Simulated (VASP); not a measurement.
# TePb (Fm-3m) in VASP: single point with LDA

Aim: the single point of TePb with LDA.

Everything below comes from runs of VASP 6.6.1. Logs are shortened: lines on timing, memory, paths and dates and some standing lists are left out, and cuts for length are marked.

**Experimental background.**

A printed reference work, monograph reports, for a bulk crystal of TePb at 4.2 K: band gap 0.19 eV (direct).

How close the calculation comes is told below.

## (1) Starting point

The structure is cubic, space group Fm-3m (No. 225). Conventional cell: a = 6.505 Å, b = 6.505 Å, c = 6.505 Å, α = 90.00°, β = 90.00°, γ = 90.00°. Te (site symmetry m-3m) has 6 Pb at 3.25 Å as nearest neighbours. Pb (site symmetry m-3m) is surrounded by 6 Te at 3.25 Å.

## (2) Single point, LDA

INCAR reads:

```
PREC     = Accurate       # precision mode
ENCUT    = 520            # plane-wave cutoff, eV
EDIFF    = 1E-6           # SCF threshold, eV
ISMEAR   = 0              # smearing method
SIGMA    = 0.01           # smearing width, eV
LREAL    = False          # projectors in reciprocal space
LASPH    = True           # aspherical terms in the spheres
NELM     = 80             # most SCF steps
ALGO     = Normal         # electronic algorithm
ISIF     = 2              # what is computed and relaxed
LWAVE    = False          # write WAVECAR
LCHARG   = True           # write CHGCAR
GGA      = CA             # functional
LELF     = True           # ELF
LVHAR    = True         
NBANDS   = 17             # bands
```

KPOINTS reads:

```
Automatic mesh
0
Gamma
  10 10 10
```

POSCAR reads:

```
TePb
1.0
    0.0000000000      3.2524889099      3.2524889099
    3.2524889099      0.0000000000      3.2524889099
    3.2524889099      3.2524889099      0.0000000000
Te Pb
1 1
Direct
    0.5000000000      0.5000000000      0.5000000000
    0.0000000000      0.0000000000      0.0000000000
```

Potentials or basis: VASP PAW LDA potentials, release 64 (Te, Pb_d).

On the command line:

```console
$ cat potpaw_LDA.64/Te/POTCAR potpaw_LDA.64/Pb_d/POTCAR > POTCAR
$ mpirun -np 1 vasp_std > vasp.out
```

OUTCAR:

```text
PREC = Accurate
   ENCUT = 520
   EDIFF = 1E-6
   ISMEAR = 0
   LREAL = False
   LASPH = True
   NELM = 80
   ISIF = 2
   GGA = CA

 ion  position               nearest neighbor table
   1  0.500  0.500  0.500-   2 3.25   2 3.25   2 3.25   2 3.25   2 3.25   2 3.25
   2  0.000  0.000  0.000-   1 3.25   1 3.25   1 3.25   1 3.25   1 3.25   1 3.25

  LATTYP: Found a face centered cubic cell.
 ALAT       =     6.5049778198

  Lattice vectors:

 A1 = (   0.0000000000,   3.2524889099,   3.2524889099)
 A2 = (   3.2524889099,   0.0000000000,   3.2524889099)
 A3 = (   3.2524889099,   3.2524889099,   0.0000000000)

Analysis of symmetry for initial positions (statically):
=====================================================================
 Subroutine PRICEL returns:
 Original cell was already a primitive cell.

 Routine SETGRP: Setting up the symmetry group for a
 face centered cubic supercell.

 Subroutine GETGRP returns: Found 48 space group operations
 (whereof 48 operations were pure point group operations)
 out of a pool of 48 trial point group operations.

The static configuration has the point symmetry O_h .

Analysis of symmetry for dynamics (positions and initial velocities):
=====================================================================
 Subroutine PRICEL returns:
 Original cell was already a primitive cell.

 Routine SETGRP: Setting up the symmetry group for a
 face centered cubic supercell.

 Subroutine GETGRP returns: Found 48 space group operations
 (whereof 48 operations were pure point group operations)
 out of a pool of 48 trial point group operations.

The dynamic configuration has the point symmetry O_h .

 Subroutine INISYM returns: Found 48 space group operations
 (whereof 48 operations are pure point group operations),
 and found     1 'primitive' translations

----------------------------------------------------------------------------------------

                                     Primitive cell

  volume of cell :      68.8141

  direct lattice vectors                    reciprocal lattice vectors
     0.000000000  3.252488910  3.252488910    -0.153728426  0.153728426  0.153728426
     3.252488910  0.000000000  3.252488910     0.153728426 -0.153728426  0.153728426
     3.252488910  3.252488910  0.000000000     0.153728426  0.153728426 -0.153728426

  length of vectors
     4.599713928  4.599713928  4.599713928     0.266265444  0.266265444  0.266265444

  position of ions in fractional coordinates (direct lattice)
     0.500000000  0.500000000  0.500000000
     0.000000000  0.000000000  0.000000000

  ion indices of the primitive-cell ions
   primitive index   ion index
                 1           1
                 2           2

----------------------------------------------------------------------------------------

 KPOINTS: Automatic mesh

Automatic generation of k-mesh.
 Grid dimensions read from file:
 generate k-points for:   10   10   10

 Generating k-lattice:

  Cartesian coordinates                     Fractional coordinates (reciprocal lattice)
    -0.015372843  0.015372843  0.015372843     0.100000000  0.000000000  0.000000000
     0.015372843 -0.015372843  0.015372843     0.000000000  0.100000000  0.000000000
     0.015372843  0.015372843 -0.015372843     0.000000000  0.000000000  0.100000000

  Length of vectors
     0.026626544  0.026626544  0.026626544

  Shift w.r.t. Gamma in fractional coordinates (k-lattice)
     0.000000000  0.000000000  0.000000000

 Subroutine IBZKPT returns following result:
 ===========================================

 Found     47 irreducible k-points:

 Following reciprocal coordinates:
            Coordinates               Weight
  0.000000  0.000000  0.000000      1.000000
  0.100000  0.000000  0.000000      8.000000
  0.200000  0.000000  0.000000      8.000000
  0.300000  0.000000  0.000000      8.000000
  0.400000  0.000000  0.000000      8.000000
  0.500000  0.000000  0.000000      4.000000
[... 16 lines left out ...]
  0.300000  0.300000  0.000000      6.000000
  0.400000  0.300000  0.000000     24.000000
 [... further k-points ...]
   k-points           NKPTS =     47   k-points in BZ     NKDIM =     47   number of bands    NBANDS=     17
   number of dos      NEDOS =    301   number of ions     NIONS =      2
   total plane-waves  NPLWV =  46656
   dimension x,y,z NGX =    36 NGY =   36 NGZ =   36
   dimension x,y,z NGXF=    72 NGYF=   72 NGZF=   72
   ions per type =               1   1
   NGX,Y,Z   is equivalent  to a cutoff of  13.01, 13.01, 13.01 a.u.
   NGXF,Y,Z  is equivalent  to a cutoff of  26.02, 26.02, 26.02 a.u.
 SYSTEM =  unknown system
   PREC   = accura    normal or accurate (medium, high low for compatibility)
   ISTART =      0    job   : 0-new  1-cont  2-samecut
   ICHARG =      2    charge: 1-file 2-atom 10-const
   ISPIN  =      1    spin polarized calculation?
   LNONCOLLINEAR =      F non collinear calculations
   LSORBIT =      F    spin-orbit coupling
   LASPH  =      T    aspherical Exc in radial PAW
   ENCUT  =  520.0 eV  38.22 Ry    6.18 a.u.   8.55  8.55  8.55*2*pi/ulx,y,z
   NELM   =     80;   NELMIN=  2; NELMDL= -5     # of ELM steps
   EDIFF  = 0.1E-05   stopping-criterion for ELM
   LREAL  =      F    real-space projection
   EDIFFG = 0.1E-04   stopping-criterion for IOM
   NSW    =      0    number of steps for IOM
   IBRION =     -1    ionic relax: 0-MD 1-quasi-New 2-CG
   NFREE  =      0    steps in history (QN), initial steepest desc. (CG)
   ISIF   =      2    stress and relaxation
   ISYM   =      2    0-nonsym 1-usesym 2-fastsym
   POTIM  = 0.5000    time-step for ionic-motion
   TEBEG  =    0.0;   TEEND  =   0.0 temperature during run
   PSTRESS=    0.0 pullay stress
   NELECT =      20.0000    total number of electrons
   NUPDOWN=      -1.0000    fix difference up-down
   EMIN   =  10.00;   EMAX   =-10.00  energy-range for DOS
   EFERMI =   0.00;   METHOD = LEGACY
   ISMEAR =     0;   SIGMA  =   0.01  broadening in eV -4-tet -1-fermi 0-gaus
   EFERMI_NEDOS =   21; number of points for ismear=-14 and -15
   IALGO  =     38    algorithm
   IMIX   =      4    mixing-type and parameters
     AMIX     =   0.40;   BMIX     =  1.00
     AMIX_MAG =   1.60;   BMIX_MAG =  1.00
  volume/ion in A,a.u.               =      34.41       232.19
  Fermi-wavevector in a.u.,A,eV,Ry     =   1.084407  2.049232 15.999617  1.175939
  Thomas-Fermi vector in A             =   2.220496
   LORBIT       =      0    0 simple, 1 ext, 2 COOP (PROOUT), +10 PAW based schemes
   GGA     = CA    functional components
   LHFCALC =     F    Hartree Fock is set to
   AEXX    =    0.0000 exact exchange contribution
   IVDW    =     0    specifies the selected vdW correction
   LEPSILON=     F    determine dielectric tensor
   LRPA    =     F    only Hartree local field effects (RPA)
 non-spin polarized calculation
 Gauss-broadening in eV      SIGMA  =   0.01
  energy-cutoff  :      520.00
  volume of cell :       68.81
 maximum number of plane-waves:      1875
 NGX is ok and might be reduce to    36
   NGX = 17   NGY = 17   NGZ = 17

 number of electron      20.0000003 magnetization

 Free energy of the ion-electron system (eV)
  ---------------------------------------------------
  ext. energy  EPLUGINS =         0.00000000
  ---------------------------------------------------
  free energy    TOTEN  =        -8.74584129 eV

  energy without entropy =       -8.74584129  energy(sigma->0) =       -8.74584129

 E-fermi :   5.2213     XC(G=0):  -9.4879

 val. band max:        5.1513234812   @ k =   0.5000   0.0000   0.0000
 cond. band min:       5.8266621407   @ k =   0.5000   0.0000   0.0000
 fundamental gap:      0.6753386594
 Fermi energy:         5.2212966192

 k-point     1 :       0.0000    0.0000    0.0000
  band No.  band energies     occupation
      1     -11.4772      2.00000
      2     -11.4772      2.00000
      3     -11.4650      2.00000
      4     -11.4650      2.00000
      5     -11.4650      2.00000
      6      -6.7346      2.00000
[... 9 lines left out ...]
     16      10.9819      0.00000
     17      12.4961      0.00000

 k-point     2 :       0.1000    0.0000    0.0000
  band No.  band energies     occupation
      1     -11.4783      2.00000
      2     -11.4783      2.00000
      3     -11.4648      2.00000
      4     -11.4638      2.00000
      5     -11.4638      2.00000
      6      -6.6512      2.00000
[... 9 lines left out ...]
     16      11.1686      0.00000
     17      13.1906      0.00000

 k-point     3 :       0.2000    0.0000    0.0000
  band No.  band energies     occupation
      1     -11.4814      2.00000
      2     -11.4814      2.00000
      3     -11.4641      2.00000
      4     -11.4600      2.00000
      5     -11.4600      2.00000
      6      -6.4069      2.00000
[... 9 lines left out ...]
     16      11.6839      0.00000
     17      14.5325      0.00000

 k-point     4 :       0.3000    0.0000    0.0000
  band No.  band energies     occupation
      1     -11.4857      2.00000
      2     -11.4857      2.00000
      3     -11.4634      2.00000
      4     -11.4549      2.00000
      5     -11.4549      2.00000
      6      -6.0274      2.00000
[... 9 lines left out ...]
     16      12.4895      0.00000
     17      15.8579      0.00000
[... 343 lines left out ...]
      1     -11.4872      2.00000
      2     -11.4872      2.00000
      3     -11.4620      2.00000
      4     -11.4562      2.00000
      5     -11.4535      2.00000
      6      -5.9055      2.00000
[... 9 lines left out ...]
     16      13.7637      0.00000
     17      14.2804      0.00000

 k-point    23 :       0.3000    0.3000    0.0000
  band No.  band energies     occupation
      1     -11.5103      2.00000
      2     -11.4711      2.00000
      3     -11.4704      2.00000
      4     -11.4494      2.00000
      5     -11.4494      2.00000
      6      -5.8218      2.00000
[... 9 lines left out ...]
     16      14.0585      0.00000
     17      14.4118      0.00000

 k-point    24 :       0.4000    0.3000    0.0000
  band No.  band energies     occupation
      1     -11.5174      2.00000
      2     -11.4710      2.00000
      3     -11.4708      2.00000
      4     -11.4467      2.00000
      5     -11.4458      2.00000
      6      -5.5266      2.00000
[... 9 lines left out ...]
     16      14.7706      0.00000
     17      15.2767      0.00000

 [... further k-points ...]

------------------------ aborting loop because EDIFF is reached ----------------------------------------

  FORCE on cell =-STRESS in cart. coord.  units (eV):
  Direction    XX          YY          ZZ          XY          YZ          ZX
  --------------------------------------------------------------------------------------
  -------------------------------------------------------------------------------------
  Total       -1.0473080     -1.0473080     -1.0473080      0.0000000      0.0000000      0.0000000
  in kB      -24.3841457    -24.3841457    -24.3841457      0.0000000      0.0000000      0.0000000
  external PRESSURE =     -24.3841457 kB  Pullay stress =       0.0000000 kB

 VOLUME and BASIS-vectors are now :
 -----------------------------------------------------------------------------
  energy-cutoff  :      520.00
  volume of cell :       68.81
      direct lattice vectors                 reciprocal lattice vectors
     0.000000000  3.252488910  3.252488910    -0.153728426  0.153728426  0.153728426
     3.252488910  0.000000000  3.252488910     0.153728426 -0.153728426  0.153728426
     3.252488910  3.252488910  0.000000000     0.153728426  0.153728426 -0.153728426

 POSITION                                       TOTAL-FORCE (eV/Angst)
 -----------------------------------------------------------------------------------
      3.25249      3.25249      3.25249         0.000000      0.000000     -0.000000
      0.00000      0.00000      0.00000        -0.000000     -0.000000      0.000000
 -----------------------------------------------------------------------------------
    total drift:                               -0.000000      0.000000      0.000000

  FREE ENERGIE OF THE ION-ELECTRON SYSTEM (eV)
  ---------------------------------------------------
  free  energy   TOTEN  =        -8.7458412883 eV

  energy  without entropy=       -8.7458412883  energy(sigma->0) =       -8.74584129
```

Wall time 59 s (1 thread of Intel Xeon Platinum 8259CL at 2.50GHz (Skylake/Cascade Lake), shared host); peak memory 0.21 GiB.

Results:

| Quantity | Value |
| --- | --- |
| Free energy | -8.7458 eV |
| Pressure | -2.4 GPa |
| Band gap on the k mesh | 0.68 eV, direct |

Levels at points of the mesh, in eV from the valence-band top:
| k point | band 7 | band 8 | band 9 | band 10 | band 11 | band 12 | band 13 | band 14 |
| --- | --- | --- | --- | --- | --- | --- | --- | --- |
| (0.00, 0.00, 0.00) | -5.72 | -1.26 | -1.26 | -1.26 | 3.97 | 3.97 | 3.97 | 5.83 |
| (0.50, 0.00, 0.00) | -8.53 | -0.80 | -0.80 | 0.00 | 0.68 | 1.26 | 1.26 | 8.27 |
| (0.50, 0.50, 0.00) | -7.32 | -4.36 | -2.69 | -2.69 | 3.34 | 5.32 | 5.32 | 6.50 |

Caveat: spin-orbit coupling is left out, which as a rule narrows the gap of such compounds by several tenths of an eV.

## (3) How close it comes

Step 2. Against the measured gap of TePb, 0.19 eV (direct; 4.2 K; a printed reference work, monograph), the calculated 0.68 eV is off by +0.49 eV. Spin-orbit coupling on Pb, Te is left out. The value is that of LDA on a finite k mesh, which can miss the band edges, without temperature or zero-point motion.
